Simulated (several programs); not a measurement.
What each method gives for PtSe₂ (P-3m1)

Measured values to be reproduced:
- volume: 20.38 Å³ an atom (from the lattice constants; hexagonal cell a; a printed reference work on crystal structures of NiAs and CdI2 type compounds)

PtSe₂ (started from an entry of an open crystallographic database), relaxed with r2SCAN+rVV10 in the unnamed code, was computed with several methods. It is trigonal, P-3m1 (No. 164); a = 3.729 Å, c = 5.277 Å in the conventional setting, 21.18 Å³ an atom. Pt is surrounded by 6 Se at 2.51 Å; Se is surrounded by 3 Pt at 2.51 Å. The values are computed, spin-unpolarised.

Space group P-3m1 (No. 164). a = 3.729 Å, b = 3.729 Å, c = 5.277 Å, α = 90.00°, β = 90.00°, γ = 120.00°
```
atom  site  symmetry       x       y       z
  Pt    1a      -3m.  0.0000  0.0000  0.0000
  Se    2d       3m.  0.3333  0.6667  0.2462
```

Gaps and times are for a single point on this cell; volume and bulk modulus come from each method's own relaxation or energy curve at fixed shape, which is too stiff where a cell has free coordinates or axes. Times are rough, from shared hosts (Arm Neoverse N1), and each method has its own mesh and cell size. A double dagger marks a value from a curve with shape and coordinates held. PM6 (MOPAC), PM7 (MOPAC), GFN1-xTB (tblite), GFN2-xTB (tblite) treat a cluster of cells at its zone centre, which samples few k points: where these miss a band edge, the gap comes out too large for that reason alone. Gaps from k meshes are read at a limited set of points (mesh, symmetry points, PBE's band edges), so each method's own least gap may be somewhat smaller. xTB and the PM methods were fitted mostly to molecules, and can miss a solid's gap by electronvolts. Minimal bases can be far off for gaps. Times of the plane-wave ladder aren't listed, since it ran on unlike processors and cards. Curves at held shape can't give the bulk modulus of a layered or molecular crystal, so none is listed. d marks a direct gap, i an indirect one (no mark: not told apart), a dash a value that wasn't computed or didn't pass its checks.

```json
{"method": "PBE-D3(BJ)", "kind": "semilocal", "gap (eV)": "–", "own volume (Å³/atom)": "19.81", "bulk modulus (GPa)": "–", "atoms computed": "3", "processor time": "–"}
{"method": "r2SCAN+rVV10", "kind": "semilocal", "gap (eV)": "–", "own volume (Å³/atom)": "21.18", "bulk modulus (GPa)": "–", "atoms computed": "3", "processor time": "–"}
{"method": "PBE-D4", "kind": "semilocal", "gap (eV)": "–", "own volume (Å³/atom)": "19.83", "bulk modulus (GPa)": "–", "atoms computed": "3", "processor time": "–"}
{"method": "light PBE (260 eV and a coarse mesh)", "kind": "light plane-wave", "gap (eV)": "overlap 0.15", "own volume (Å³/atom)": "–", "bulk modulus (GPa)": "–", "atoms computed": "3", "processor time": "2.2 s"}
{"method": "GFN1-xTB (tblite)", "kind": "tight binding", "gap (eV)": "0", "own volume (Å³/atom)": "21.24‡", "bulk modulus (GPa)": "–", "atoms computed": "cluster", "processor time": "–"}
{"method": "LDA", "kind": "semilocal", "gap (eV)": "overlap 0.22", "own volume (Å³/atom)": "–", "bulk modulus (GPa)": "–", "atoms computed": "3", "processor time": "–"}
{"method": "GFN2-xTB (tblite)", "kind": "tight binding", "gap (eV)": "0", "own volume (Å³/atom)": "22.36‡", "bulk modulus (GPa)": "–", "atoms computed": "cluster", "processor time": "–"}
{"method": "PBE/SZV (CP2K)", "kind": "small basis", "gap (eV)": "overlap 0.14", "own volume (Å³/atom)": "–", "bulk modulus (GPa)": "–", "atoms computed": "3", "processor time": "–"}
{"method": "PBE", "kind": "semilocal", "gap (eV)": "overlap 0.16", "own volume (Å³/atom)": "–", "bulk modulus (GPa)": "–", "atoms computed": "3", "processor time": "–"}
{"method": "PBE/DZVP (CP2K)", "kind": "small basis", "gap (eV)": "overlap 0.19", "own volume (Å³/atom)": "22.03‡", "bulk modulus (GPa)": "–", "atoms computed": "3", "processor time": "–"}
{"method": "PM7 (MOPAC)", "kind": "semi-empirical", "gap (eV)": "2.87", "own volume (Å³/atom)": "–", "bulk modulus (GPa)": "–", "atoms computed": "cluster", "processor time": "–"}
{"method": "r2SCAN", "kind": "semilocal", "gap (eV)": "overlap 0.04", "own volume (Å³/atom)": "–", "bulk modulus (GPa)": "–", "atoms computed": "3", "processor time": "–"}
{"method": "PBE+SOC", "kind": "semilocal", "gap (eV)": "overlap 0.21", "own volume (Å³/atom)": "–", "bulk modulus (GPa)": "–", "atoms computed": "3", "processor time": "–"}
{"method": "PBE/single zeta (GPAW)", "kind": "small basis", "gap (eV)": "overlap 0.08", "own volume (Å³/atom)": "–", "bulk modulus (GPa)": "–", "atoms computed": "3", "processor time": "–"}
{"method": "PBE0", "kind": "hybrid", "gap (eV)": "0.79 i", "own volume (Å³/atom)": "–", "bulk modulus (GPa)": "–", "atoms computed": "3", "processor time": "–"}
{"method": "HSE06", "kind": "hybrid", "gap (eV)": "0.10 i", "own volume (Å³/atom)": "–", "bulk modulus (GPa)": "–", "atoms computed": "3", "processor time": "–"}
{"method": "PM6 (MOPAC)", "kind": "semi-empirical", "gap (eV)": "2.81", "own volume (Å³/atom)": "–", "bulk modulus (GPa)": "–", "atoms computed": "cluster", "processor time": "–"}
```

With PBE and r2SCAN the bands overlap or touch, or nearly. Semilocal functionals can close a real gap, so this doesn't show a metal; small gaps of other methods may in turn close between the points read or with spin-orbit coupling, and the solid may be a semimetal.

Comparison with experiment:
- Volume, measured 20.38 Å³ an atom: PBE-D3(BJ) -2.8 %, r2SCAN+rVV10 +3.9 %, PBE-D4 -2.7 %.
The calculations are for a static lattice; samples hold vibrations, temperature and, in optical gaps, excitons. A measured value is shown where most reports agree with it, and only for the quantities listed.

Only the rows marked +SOC include spin-orbit coupling.
